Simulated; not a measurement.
**Dimethylamine (C2H7N): from a rough start to a minimum**

Aim: relax dimethylamine (C2H7N) from a cheap starting geometry, then compute its harmonic vibrations to see whether it is a minimum and to get the zero-point energy and entropy.

Program: an electronic-structure code, Gaussian basis. Level of theory: RKS PBE0-D4/def2-TZVP. These are calculated values, not measurements.

Plan: relaxation at PBE0-D4/def2-TZVP; harmonic vibrations at the same level.

1 further run of the same task is left out (set aside as unsound or not needed).

## Step 1: Starting geometry

10 atoms, charge 0, spin multiplicity 1.

Atoms are counted from 1 here; the program's logs count them from 0.

Bond lengths: C1–N2 1.448 Å, C1–H4 1.089 Å, C1–H5 1.091 Å, C1–H6 1.101 Å, N2–C3 1.448 Å, N2–H7 1.016 Å, C3–H8 1.091 Å, C3–H9 1.089 Å, C3–H10 1.102 Å. Angles: N2–C1–H4 109.1°, N2–C1–H5 108.5°, N2–C1–H6 113.6°, H4–C1–H5 108.6°, H4–C1–H6 108.8°, H5–C1–H6 108.2°, C1–N2–C3 112.7°, C1–N2–H7 109.5°, C3–N2–H7 109.5°, N2–C3–H8 108.5°, N2–C3–H9 109.1°, N2–C3–H10 113.6°, H8–C3–H9 108.6°, H8–C3–H10 108.2°, H9–C3–H10 108.7°.

Coordinates:

```mol
C2H7N
  3D, bonds by distance, orders not assigned

 10  9  0  0  0  0  0  0  0  0999 V2000
   -0.8573    0.4043   -0.7536 C   0  0
   -0.4570   -0.1618    0.5174 N   0  0
    0.9481   -0.5079    0.5560 C   0  0
   -1.9150    0.6586   -0.7127 H   0  0
   -0.7097   -0.3474   -1.5298 H   0  0
   -0.2872    1.3040   -1.0342 H   0  0
   -0.6641    0.4976    1.2624 H   0  0
    1.1363   -1.2779   -0.1930 H   0  0
    1.1885   -0.9120    1.5378 H   0  0
    1.6174    0.3425    0.3496 H   0  0
  1  2  8  0
  2  3  8  0
  1  4  8  0
  1  5  8  0
  1  6  8  0
  2  7  8  0
  3  8  8  0
  3  9  8  0
  3 10  8  0
M  END
```

The start is a GFN2-xTB geometry.

## Step 2: Relaxation at PBE0-D4/def2-TZVP

File in.yaml:

```yaml
crystal:
  periodic: [false, false, false]
  atoms:
    - {symbol: C, position_ang: [-0.857270, 0.404290, -0.753580]}
    - {symbol: N, position_ang: [-0.457040, -0.161840, 0.517430]}
    - {symbol: C, position_ang: [0.948060, -0.507890, 0.556030]}
    - {symbol: H, position_ang: [-1.914980, 0.658650, -0.712720]}
    - {symbol: H, position_ang: [-0.709680, -0.347430, -1.529800]}
    - {symbol: H, position_ang: [-0.287160, 1.304000, -1.034180]}
    - {symbol: H, position_ang: [-0.664140, 0.497650, 1.262360]}
    - {symbol: H, position_ang: [1.136270, -1.277940, -0.192950]}
    - {symbol: H, position_ang: [1.188520, -0.912020, 1.537780]}
    - {symbol: H, position_ang: [1.617420, 0.342530, 0.349640]}
basis:
  gaussian: {orbitals: def2-TZVP}
hamiltonian: {xc: pbe0, dispersion: d4}
relax: {f_tol: 0.005, max_steps: 150}
```

After this run come: Force constants and modes.

Before running them: what should the planned runs give, taken together? Wanted: point group; shift from the start; total energy; dispersion term; dipole moment; lowest, highest wavenumber; zero-point energy.

As calculated:

```
                  quantity            value
               point group               Cs
                     steps                6
shift from the start (rms)          0.029 Å
              total energy    -3674.9121 eV
           dispersion term         -101 meV
             dipole moment           0.96 D
lowest, highest wavenumber   234, 3560 cm⁻¹
         zero-point energy     242.9 kJ/mol
       entropy at 298.15 K  271.4 J/(mol K)
```

What this shows: The relaxed geometry lies 0.029 Å (rms) from the start; the bond that changed most is N2–H7, from 1.016 to 1.011 Å. All wavenumbers are real, so the end point is a minimum. The stiffest mode, 3560 cm⁻¹, is an N–H stretch. Harmonic hybrid wavenumbers usually lie a few per cent above measured fundamentals. The largest Mulliken charge, -0.32 e, sits on N2.

**Sources of the measured values.**

Dimethylamine, (CH₃)₂NH: gas-phase measurements

Q: What are the shape and polarity of the free molecule?
A: A reference work gives a C–N bond length of 1.455 Å and a C–N–C angle of 111.5° [4]. The compiled total dipole moment is 1.03 D [3].

Q: How high is the barrier to inversion at nitrogen?
A: Microwave spectroscopy gives 4.4 ± 1.1 kcal/mol [2]. The uncertainty is a quarter of the barrier, so the value tests a calculation only coarsely.

Q: What are the thermochemical values of the gas?
A: At 298.15 K the compiled enthalpy of formation from the elements is −4.41 kcal/mol, and the standard entropy is 65.24 cal/(mol K) [1].

Q: How strongly are the N–H hydrogen and an added proton bound?
A: The compiled N–H bond dissociation enthalpy is 382.8 ± 8.4 kJ/mol at 298 K [6]. This is an older value, and later work puts it about 13 kJ/mol higher. The compiled proton affinity, for protonation at nitrogen, is 922.6 kJ/mol [7]; it rests on an older scale, and the modern evaluated value is about 7 kJ/mol higher. Zero-point energy lowers both quantities relative to purely electronic energy differences, by roughly 30 to 40 kJ/mol.

Q: What is known of the dimer?
A: In photoionization of neutral clusters, the protonated monomer appears from the dimer at 8.1 eV [5]. This is an ion-yield threshold, not the ionization energy of the single molecule.

Sources

[1] a printed reference work, on physical properties and handling of methylamines
[2] a printed reference work, on pyramidal nitrogen inversion barriers and tunneling splittings
[3] a printed reference work, on electric dipole moments of carbon-containing molecules
[4] a printed reference work, on structures of covalent nitrogen compounds and metal amides
[5] a printed reference work, on photoionization of ammonia and alkylamine clusters
[6] a printed reference work, on bond dissociation energies of polyatomic molecules
[7] a printed reference work, on basicity and complexation of saturated heterocycles

From NIST CCCBDB Release 22 (SRD 101), experimental dipoles, for the gas of C2H7N: dipole moment 1.03 D.

Time and hardware: 3 timed runs behind this (inputs of 10 atoms) needed 1.8 to 67 s of wall time each, on 2 threads (processor not recorded). For example: PBE0-D4/def2-TZVP relaxation, 12 s; PBE0-D4/def2-TZVP vibrational analysis, 67 s. Each time covers all that its run computed. The program was a development build.
